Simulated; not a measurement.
**Te3As2: one candidate structure**

Aim: relax Te3As2 from this start, structure reported for this formula (C2/m, No. 12), and see where it ends.

Computed with an electronic-structure code (DFT PBE, scalar-relativistic, plane waves, PAW, unless a step's input says otherwise).

1 further run of the same task is left out (it didn't finish).

**Experimental background.**

Arsenic telluride, α-As₂Te₃ (monoclinic, C2/m)

α-As₂Te₃ is a monoclinic form of arsenic telluride, a narrow-gap semiconductor that is stable at room temperature and ambient pressure.

Compiled cell constants for the bulk crystal are a = 1.4339 nm, b = 0.4006 nm, c = 0.9873 nm and β = 95.0° [1]. A second compiled set is printed with the b and c axes interchanged; in the standard setting it reads a = 1.44 nm, b = 0.405 nm and c = 0.992 nm [2]. Its axes are longer by about 0.4 to 1 %. Thermal expansion lengthens a room-temperature cell by roughly a few tenths of a per cent over a static one, which a comparison with a static calculation should allow for.

The compiled heat capacity at 298.15 K is 127.49 J mol⁻¹ K⁻¹, and the standard entropy is 226.35 J mol⁻¹ K⁻¹ [3]; both probably belong to the α phase. The heat capacity lies about 3 J mol⁻¹ K⁻¹ above the classical harmonic limit of 15R, which a harmonic calculation at fixed volume cannot exceed.

A band gap of 0.46 eV is quoted from earlier experiment [4]. An estimate from thermoelectric activation gave only about 0.13 eV, which the quoting paper regards as too low [4].

Raman and photoelectron spectra were taken on particles made by ultrasonication of commercial crystals, some tens of nanometres to a few micrometres in size, with partly oxidised surfaces [4]. At room temperature, under 532 nm excitation, two high-frequency Raman modes appear at 171 and 200 cm⁻¹; two lines at lower frequency are assigned to modes of Te [4].

Photoelectron spectroscopy with Al Kα radiation places Te 3d₅/₂ at about 572.5 eV, Te 3d₃/₂ at about 583 eV and As 2p₃/₂ at about 1323.9 eV [4]. A further peak in the As 2p region lies at higher binding energy [4]. The Te 3d spin–orbit splitting is thus about 10.5 eV; being nearly atomic, it says little about bonding in the crystal.

Sources

[1] a printed reference work, on properties of V2-VI3 semiconductor compounds
[2] a printed reference work, on properties of layered group V chalcogenide semiconductors
[3] a printed reference work, on thermodynamic data of arsenic compounds
[4] "Nonlinear optical properties of arsenic telluride and its use in ultrafast fiber lasers" (2020, doi:10.1038/s41598-020-72265-3)

The runs below aren't set against these values.

### Step 1. The structure to begin with

It takes space group C2/m (No. 12, monoclinic). Conventional cell: a = 14.357 Å, b = 4.020 Å, c = 9.899 Å, α = 90.00°, β = 95.11°, γ = 90.00°. Te (site symmetry m) is surrounded by 3 As at 2.74 to 2.99 Å. Around Te (site symmetry m) lie 3 As at 2.65 to 2.95 Å. Around Te (site symmetry m) lie 3 As at 2.76 to 2.82 Å. As (site symmetry m) is surrounded by 6 Te at 2.76 to 2.99 Å. As (site symmetry m) has 3 Te at 2.65 to 2.74 Å as nearest neighbours.

Structure file:

```
Te As
1.0
     7.17865   -2.00995    0.00000
     7.17865    2.00995    0.00000
    -0.88117    0.00000    9.85970
Te As
6 4
Direct
  0.02890 0.02890 0.28680
  0.97110 0.97110 0.71320
  0.77770 0.77770 0.33900
  0.22230 0.22230 0.66100
  0.37440 0.37440 0.03550
  0.62560 0.62560 0.96450
  0.20260 0.20260 0.14080
  0.79740 0.79740 0.85920
  0.61330 0.61330 0.44060
  0.38670 0.38670 0.55940
```

### Step 2. Probe: one point at the start

Input file input.yaml:

```yaml
crystal:
  lattice:
    - [7.17865, -2.00995, 0.0]
    - [7.17865, 2.00995, 0.0]
    - [-0.88117, 0.0, 9.8597]
  atoms:
    - { symbol: Te, position: [0.0289, 0.0289, 0.2868] }
    - { symbol: Te, position: [0.9711, 0.9711, 0.7132] }
    - { symbol: Te, position: [0.7777, 0.7777, 0.339] }
    - { symbol: Te, position: [0.2223, 0.2223, 0.661] }
    - { symbol: Te, position: [0.3744, 0.3744, 0.0355] }
    - { symbol: Te, position: [0.6256, 0.6256, 0.9645] }
    - { symbol: As, position: [0.2026, 0.2026, 0.1408] }
    - { symbol: As, position: [0.7974, 0.7974, 0.8592] }
    - { symbol: As, position: [0.6133, 0.6133, 0.4406] }
    - { symbol: As, position: [0.3867, 0.3867, 0.5594] }
basis:
  ecutwfc: 420
kpoints:
  mp_grid: { grid: [6, 6, 2] }
hamiltonian:
  xc: pbe
scf:
  occupations: { method: gaussian, width: 0.1 }
  lower_state_search: "off"
output:
  forces: true
  stress: true
  eigenvalues: true
```

Started as:

```
$ dft run input.yaml --threads 4 --pin off --max-ram 8192MiB --backend cpu --events-out ev --progress --plain --runs-dir out
```

Output, cut to the lines that bear on the results:

```text
[...]
SCF converged after 8 iterations
Free energy (F): -61304.310197 eV
[...]
E sigma→0 (E₀):  -61304.310177 eV
Entropy (-TS):   -0.000040 eV (-0.004 meV/atom)
Fermi energy:    9.502672 eV
[...]
--- Forces (eV/Å), atoms counted from 1 ---
  atom   1  Te    -0.03655979     0.00000000    -0.15608348
  atom   2  Te     0.03655979    -0.00000000     0.15608348
  atom   3  Te     0.18347838     0.00000000    -0.06369617
  atom   4  Te    -0.18347838    -0.00000000     0.06369617
  atom   5  Te     0.10486739    -0.00000000     0.03833214
  atom   6  Te    -0.10486739     0.00000000    -0.03833214
  atom   7  As    -0.04544789    -0.00000000     0.13887937
  atom   8  As     0.04544789     0.00000000    -0.13887937
[...]
--- Stress (GPa, compression-positive) ---
        2.165213       0.000000      -0.294667
        0.000000       2.115425       0.000000
       -0.294667       0.000000       1.965019
  P = ⅓ Tr σ = 2.0819 GPa (20.819 kbar)
--- Band table (eV; the first three rows and the last of 26) ---
[...]
```

It took 7.5 s on 4 threads of Arm Neoverse V2, shared host; peak memory 1.2 GiB.

From the probe: pressure 2.1 GPa, largest force 0.24 eV/Å, gap on this mesh 0.44 eV. By this gap the next run takes a mesh of 10×10×4 and a smearing of 0.02 eV.

### Step 3. Relaxing cell and atoms

Changes to input.yaml since step 2:

```diff
@@ -19,3 +19,3 @@
 kpoints:
-  mp_grid: { grid: [6, 6, 2] }
+  mp_grid: { grid: [10, 10, 4] }
 hamiltonian:
@@ -23,4 +23,3 @@
 scf:
-  occupations: { method: gaussian, width: 0.1 }
-  lower_state_search: "off"
+  occupations: { method: gaussian, width: 0.02 }
 output:
@@ -29 +28,10 @@
   eigenvalues: true
+  write_density: true
+  write_potential: true
+  elf: true
+  volumetric_format: npy
+relax:
+  adjacent_minimum: "off"
+  f_tol: 0.01
+  max_steps: 80
+  cell: { stress_tol: 0.05 }
```

Started as:

```
$ dft run input.yaml --threads 4 --pin off --max-ram 8192MiB --backend cpu --events-out ev --progress --plain --runs-dir out
```

Output:

```text
Warning: RAYON_NUM_THREADS=4 ignored (pool sized by the plan → 4); use --threads N
Engine: dft, aarch64-unknown-linux-gnu
Pseudopotentials: kind: paw
Pseudopotential: Te, paw, valence charge 16, recommended cutoff 420 eV (normal), Te.paw
Pseudopotential: As, paw, valence charge 15, recommended cutoff 420 eV (normal), As.paw
Functional definition: PBE
  parameter kappa = 0.804
  parameter beta = 0.06672455060314922
  exchange = pbe_x(kappa = kappa, mu = beta*pi^2/3)
  correlation = pbe_c(beta = beta)
Crystal: 10 atoms, lattice volume = 284.526 Å³
Basis set: ecut = 420 eV, 5571 PW (Γ), exchange–correlation on 100×100×144 points (8 copies of the dense FFT grid, shifted against one another)
Bands: 94, of which v1, the nominal top of the filled ones, is band 78 counted from 1 (77 counted from 0)
Symmetry: 4 space group operations
Space group: C2/m (ITA 12), of the structure as read, at distance tolerance 6.6e-5 Å
k-points: 117 of 400
Non-local potential: Te, projectors of the file, l = 0: 2, l = 1: 2, l = 2: 2, l = 3: 2
Non-local potential: As, projectors of the file, l = 0: 2, l = 1: 2, l = 2: 3, l = 3: 1
PAW form: soft (Blöchl's): semilocal exchange-correlation on the pseudo side does not see the compensation charge
PAW one-centre angular grid: Te, 590 points (default); XC on 64 Gauss nodes
PAW one-centre angular grid: As, 590 points (default); XC on 64 Gauss nodes
Initial density: superposition of atomic densities (neutral atoms: chi_scale 0, normalization atom), corrected by the library's trained network
Initial wavefunctions: pseudopotential atomic-orbital guess
Functional: x = pbe(κ = 0.804, μ = 0.2195149727645171), c = pbe(β = 0.06672455060314922)
SCF iter   1: F=—  HF=-61304.338106 eV  |F-HF|=—  |Δ(HF+E_count)|=         —  Δρ=1.77e-3  dr2=2.17e-2  ethr=1.77e-3  ⟨swp⟩=6.2  Hψ=41623  notcnv=0  defer=211
preconditioner: auto → Resta (q_TF=auto, 2.468 Å⁻¹)  ε∞=4.5  [insulator: Δε(μ)=0.445 eV  Ē_g=8.770 eV  σ=0.020 eV  W_gap=1.00  n_scr=66 (ndim 8)  ℏωp=16.5 eV  f_vac=0.017  D(μ)=0.00/eV (n_scr^D=0)  ε∞_Penn≈4.5]
SCF iter   2: F=—  HF=-61304.332693 eV  |F-HF|=—  |Δ(HF+E_count)|=   5.41e-3  Δρ=9.19e-4  dr2=3.08e-3  ethr=1.39e-5  ⟨swp⟩=2.2  Hψ=17043  notcnv=0  defer=1179
SCF iter   3: F=—  HF=-61304.333271 eV  |F-HF|=—  |Δ(HF+E_count)|=   5.78e-4  Δρ=4.67e-4  dr2=7.80e-4  ethr=1.97e-6  ⟨swp⟩=2.0  Hψ=11986  notcnv=0  defer=1179
SCF iter   4: F=—  HF=-61304.333568 eV  |F-HF|=—  |Δ(HF+E_count)|=   2.98e-4  Δρ=1.30e-4  dr2=9.59e-5  ethr=5.00e-7  ⟨swp⟩=2.0  Hψ=13056  notcnv=0  defer=1179
SCF iter   5: F=—  HF=-61304.333663 eV  |F-HF|=—  |Δ(HF+E_count)|=   9.48e-5  Δρ=4.48e-5  dr2=9.41e-6  ethr=6.15e-8  ⟨swp⟩=2.0  Hψ=12819  notcnv=0  defer=1179
SCF iter   6: F=—  HF=-61304.333668 eV  |F-HF|=—  |Δ(HF+E_count)|=   5.10e-6  Δρ=1.58e-5  dr2=9.94e-7  ethr=6.03e-9  ⟨swp⟩=2.0  Hψ=12580  notcnv=0  defer=1179
SCF iter   7: F=—  HF=-61304.333669 eV  |F-HF|=—  |Δ(HF+E_count)|=   9.08e-7  Δρ=4.47e-6  dr2=1.13e-7  ethr=6.37e-10  ⟨swp⟩=2.0  Hψ=13084  notcnv=0  defer=1179
SCF iter   8: F=-61304.333669 eV  HF=-61304.333669 eV  |F-HF|=2.82e-9  |Δ(HF+E_count)|=   6.16e-8  Δρ=1.43e-6  dr2=1.36e-8  ethr=6.41e-11  ⟨swp⟩=15.3  Hψ=81022  notcnv=0
SCF 1 converged in 8 iterations: F = -61304.333669 eV  dr2 = 1.36e-8
relax step   1: F+E_penalty+E_count = -61304.33366920 eV  Δ(F+E_penalty+E_count) = +0.000e0 eV  max|allowed force component| = 2.244e-1 eV/Å  Δτ_max = 0.0000 Å  P = +2.045 GPa  Ω = 284.526 Å³  (8 SCF iters, dr2 threshold 1.00e-7 eV, accepted)
[... from here on, the SCF cycles and remarks between the steps are left out ...]
relax step   2: F+E_penalty+E_count = -61304.38316199 eV  Δ(F+E_penalty+E_count) = -4.949e-2 eV  max|allowed force component| = 1.806e-1 eV/Å  Δτ_max = 0.1951 Å  P = -0.942 GPa  Ω = 316.847 Å³  energy of the carried Pulay correction = -4.661e-3 eV  (7 SCF iters, dr2 threshold 1.00e-6 eV, accepted)
relax step   3: F+E_penalty+E_count = -61304.44392622 eV  Δ(F+E_penalty+E_count) = -6.076e-2 eV  max|allowed force component| = 6.343e-2 eV/Å  Δτ_max = 0.0465 Å  P = -0.188 GPa  Ω = 307.501 Å³  energy of the carried Pulay correction = -3.365e-3 eV  (6 SCF iters, dr2 threshold 1.00e-6 eV, accepted)
relax step   4: F+E_penalty+E_count = -61304.44627686 eV  Δ(F+E_penalty+E_count) = -2.351e-3 eV  max|allowed force component| = 2.743e-2 eV/Å  Δτ_max = 0.0147 Å  P = +0.009 GPa  Ω = 306.550 Å³  energy of the carried Pulay correction = -3.231e-3 eV  (5 SCF iters, dr2 threshold 2.51e-7 eV, accepted)
relax step   5: F+E_penalty+E_count = -61304.44690940 eV  Δ(F+E_penalty+E_count) = -6.325e-4 eV  max|allowed force component| = 1.774e-2 eV/Å  Δτ_max = 0.0128 Å  P = +0.036 GPa  Ω = 307.088 Å³  energy of the carried Pulay correction = -3.307e-3 eV  (6 SCF iters, dr2 threshold 4.70e-8 eV, accepted)
relax step   6: F+E_penalty+E_count = -61304.44722658 eV  Δ(F+E_penalty+E_count) = -3.172e-4 eV  max|allowed force component| = 6.178e-3 eV/Å  Δτ_max = 0.0152 Å  P = +0.012 GPa  Ω = 308.166 Å³  energy of the carried Pulay correction = -3.459e-3 eV  (7 SCF iters, dr2 threshold 1.97e-8 eV, accepted)
relax step   7: F+E_penalty+E_count = -61304.45069115 eV  Δ(F+E_penalty+E_count) = -3.465e-3 eV  max|allowed force component| = 5.997e-3 eV/Å  Δτ_max = 0.0000 Å  P = +0.012 GPa  Ω = 308.166 Å³  stress off target by 1.89e-2 GPa  SCF on the basis re-selected at this cell (its energy is not comparable with the rows above)  (8 SCF iters)
basis re-selected at this cell: Δ(F+E_penalty+E_count) = -3.465e-3 eV, ΔP = -0.000 GPa vs the last step (what re-selecting the basis moved, of the pressure what is left beyond the Pulay correction that the steps carried, after the strain that the cell walked since its last selection, with what the two solves' SCF thresholds leave and, on support functions, any second-order correction that the steps lacked; it is no measure of the basis error at this ecutwfc). The dense FFT grid was sized anew with the basis: this SCF ran on 54×54×72 points, the steps before it on 50×50×72, so part of this shift can come from that change (see relax.cell in the input reference). This SCF's stress stands 1.89e-2 GPa from its target on what of the cell is left free (relax.cell.stress_tol is 5.00e-2 GPa) and its largest allowed force component is 6.00e-3 eV/Å (relax.f_tol is 1.00e-2 eV/Å): within both
SCF converged after 8 iterations
Free energy (F): -61304.450691 eV
Harris-Foulkes:  -61304.450691 eV  (|F-HF|=7.28e-12)
Internal energy: -61304.450691 eV  (E = F + TS)
E sigma→0 (E₀):  -61304.450691 eV
Fermi energy:    8.301102 eV
--- Per-component energies (eV) ---
  E_band       = -2679.775897
  E_kinetic    = 1484.689581
  E_local      = -16304.516727  (includes V_loc(G=0)·N_el)
  E_nonlocal   = -4545.543859
  E_hartree    = 9482.956978
  E_xc         = -1059.232827
  E_vxc        = -936.637531  (∫ρ·V_xc dr)
  E_paw        = -35309.590425  (= ΣΔE_a)
  E_vpaw       = -1343.680592  (= ΣTr[D̂ρ^β])
  E_aug_tail   = -0.001081  (compensation charges beyond the density's cutoff)
  E_ewald      = -15053.212331
  E_smearing   = -0.000000  (= −TS)
  E_closure    = 0.000000  (closes the sum)
  Σ components = -61304.450691   (vs F -61304.450691, Δ=0.00e0)
--- Forces (eV/Å), atoms counted from 1 ---
  atom   1  Te     0.00271730     0.00000000    -0.00202257
  atom   2  Te    -0.00271730     0.00000000     0.00202257
  atom   3  Te     0.00190469     0.00000000    -0.00110146
  atom   4  Te    -0.00190469     0.00000000     0.00110146
  atom   5  Te     0.00176726     0.00000000    -0.00220067
  atom   6  Te    -0.00176726     0.00000000     0.00220067
  atom   7  As    -0.00440755    -0.00000000     0.00148268
  atom   8  As     0.00440755     0.00000000    -0.00148268
  atom   9  As    -0.00298638    -0.00000000     0.00599746
  atom  10  As     0.00298638     0.00000000    -0.00599746
  max |Σ_I F_I| component: 1.30e-18 eV/Å
--- Stress (GPa, compression-positive) ---
        0.005307       0.000000       0.006434
        0.000000       0.013963       0.000000
        0.006434       0.000000       0.015868
  P = ⅓ Tr σ = 0.0117 GPa (0.117 kbar)
--- Band table (eV; the first three rows and the last of 117) ---
  k-point 0: bands = ["-28.6636", "-28.6636", "-28.6612", "-28.6612", "-28.5938", "-28.5935", "-28.5752", "-28.5751", "-28.5646", "-28.5634", "-28.5479", "-28.5478", "-28.5397", "-28.5390", "-28.5310", "-28.5309", "-28.5019", "-28.4994", "-28.4960", "-28.4950", "-28.4915", "-28.4905", "-28.4839", "-28.4819", "-28.4815", "-28.4811", "-28.4606", "-28.4599", "-28.4590", "-28.4587", "-27.9938", "-27.9938", "-27.9913", "-27.9913", "-27.9539", "-27.9533", "-27.9485", "-27.9483", "-27.9452", "-27.9451", "-27.9408", "-27.9405", "-27.9387", "-27.9379", "-27.9372", "-27.9352", "-27.9287", "-27.9278", "-27.9273", "-27.9272", "-5.4805", "-4.6329", "-4.4620", "-3.3729", "-2.8759", "-2.8185", "-1.4962", "-0.8015", "-0.7757", "0.1290", "2.8681", "4.5182", "4.5422", "4.7975", "4.8532", "5.4462", "5.5399", "5.7650", "5.9243", "6.1135", "6.3534", "6.8782", "7.3324", "7.3693", "7.5190", "7.5927", "7.5967", "7.7020", "9.1162", "9.3397", "9.8218", "9.8505", "9.9841", "9.9892", "10.1429", "10.2934", "10.5211", "10.5372", "11.0911", "11.5715", "11.9184", "13.6992", "14.0582", "14.2447"]
[... 3 lines left out ...]
--- Relaxed structure (6 steps of the walk, 6 accepted, 1 SCFs on fresh bases) ---
  F+E_penalty+E_count = -61304.45069115 eV   max|allowed force component| = 5.997e-3 eV/Å   (the final SCF, on the basis selected at the relaxed cell)
  cell:  # Å, volume = 308.1660 Å³
    - [7.50152763077601, -2.034903125171433, -0.038457195708267]
    - [7.50152763077601, 2.034903125171433, -0.03845719570826703]
    - [-0.9736228280993916, -5.312316800558581e-17, 10.098945479634697]
  atoms:
    - { symbol: Te, position: [0.04223000599503236, 0.04223000599503237, 0.28635120475718506] }
    - { symbol: Te, position: [0.9577699940049678, 0.9577699940049678, 0.7136487952428148] }
    - { symbol: Te, position: [0.7820044039580021, 0.7820044039580021, 0.33545569835718214] }
    - { symbol: Te, position: [0.21799559604199784, 0.21799559604199786, 0.6645443016428179] }
    - { symbol: Te, position: [0.3696578786836826, 0.3696578786836826, 0.031195695663375867] }
    - { symbol: Te, position: [0.6303421213163177, 0.6303421213163177, 0.9688043043366243] }
    - { symbol: As, position: [0.2057580481839253, 0.2057580481839253, 0.14059590241525693] }
    - { symbol: As, position: [0.794241951816075, 0.794241951816075, 0.8594040975847432] }
    - { symbol: As, position: [0.6253529242243536, 0.6253529242243536, 0.437574394447918] }
    - { symbol: As, position: [0.37464707577564654, 0.3746470757756466, 0.5624256055520819] }
```

Wall time 5.6 min (4 threads of Arm Neoverse V2, shared host); peak memory 2.5 GiB.

Step by step:

```csv
step,energy from step 1 (eV/cell),largest force component (eV/Å),pressure (GPa),volume (Å³)
1,0.0000,0.2244,2.05,284.53
2,-0.0495,0.1806,-0.94,316.85
3,-0.1103,0.0634,-0.19,307.50
4,-0.1126,0.0274,0.01,306.55
5,-0.1132,0.0177,0.04,307.09
6,-0.1136,0.0062,0.01,308.17
7,-0.1170,0.0060,0.01,308.17
```

Step 1 is the start. Step 7 repeats the geometry before it on a plane-wave basis chosen anew for that cell, so its energy need not be comparable with the rows above.

Lengths and angles in the start's conventional setting:

|  | before | after | change |
| --- | --- | --- | --- |
| a (Å) | 14.357 | 15.003 | +4.5 % |
| b (Å) | 4.020 | 4.070 | +1.2 % |
| c (Å) | 9.899 | 10.146 | +2.5 % |
| β (°) | 95.11 | 95.80 | +0.7 % |
| volume (Å³/atom) | 28.45 | 30.82 | +8.3 % |
| shortest distance (Å) | 2.647 | 2.663 | +0.6 % |
| space group (0.01 Å) | C2/m | C2/m | same |

The end holds layers, chains or molecules that no bond joins, and this functional has no dispersion term, so the space between them comes out too large.

Forces and stress were held to the start's 4 operations: a distortion of lower symmetry was not tested.

The maps below are laid out on this run's own conventional cell (a, b, c = 15.003, 4.070, 10.146 Å).

Density in a lattice plane of the grid's cell (edges 15.00 and 10.15 Å, at 0.000 of the third edge), which holds Te and As.

Ten even steps from ' ' (0.01 e/Å³) to '@' (31.01 e/Å³):
```
                              ::                
                                      @@..      
                                                
..        ..                                ..++
          ==..                                  
                  %%                            
                                                
                              %%                
                                    ..==        
..++..                                ..        
                                                
        ..@@                                    
                  ::                            
                ..--          --..              
```
Columns run along the first of these edges and rows up along the second, over one cell in 24 and 14 even steps from the bottom left corner. Atoms in the plane (fractional): Te at (0.04, 0.29), Te at (0.96, 0.71), Te at (0.78, 0.34), Te at (0.22, 0.66), Te at (0.37, 0.03), Te at (0.63, 0.97), As at (0.21, 0.14), As at (0.79, 0.86), As at (0.63, 0.44), As at (0.37, 0.56).

ELF in the same plane.

Ten even steps from ' ' (0.01) to '@' (0.79):
```
              ++****##--..@@++  ==########--    
%%::      ......::::..    **@@####**##++**++++%%
##%%..  **####==            ::--..::##%%%%**##++
--@@..++**::--++--::::..          ..::--::**::  
##@@  ##++  ..####****--                ..++++==
##..  ++%%****%%**--##**    **##==..      ::==**
        ::==::==%%%%@@**  **@@%%%%==::==::      
##**==::      ..==##**    **##--**%%****%%++  ..
##==++++..                --****####..  ++##  @@
--  ::**::--::..          ..::::--++--::**++..@@
##++##**%%%%##::..--::            ==####**  ..%%
%%%%++++**++##**####@@**    ..::::......      ::
      --########==  ++@@..--##****++            
      ..::::--**::  **%%  %%**  ::**--::::..    
```
Columns run along the first of these edges and rows up along the second, over one cell in 24 and 14 even steps from the bottom left corner. Atoms in the plane (fractional): Te at (0.04, 0.29), Te at (0.96, 0.71), Te at (0.78, 0.34), Te at (0.22, 0.66), Te at (0.37, 0.03), Te at (0.63, 0.97), As at (0.21, 0.14), As at (0.79, 0.86), As at (0.63, 0.44), As at (0.37, 0.56).

Both are smooth fields of the valence electrons: close to the nuclei they are not physical.

Maxima of ELF outside the ion cores: 0.82 beside As, off the lines to its neighbours, 1.2 Å from As; 0.79 beside Te, off the lines to its neighbours, 1.4 Å from Te; 0.71 on the As–Te line, 1.3 Å from As.

(Continued in part 2 of 2.)
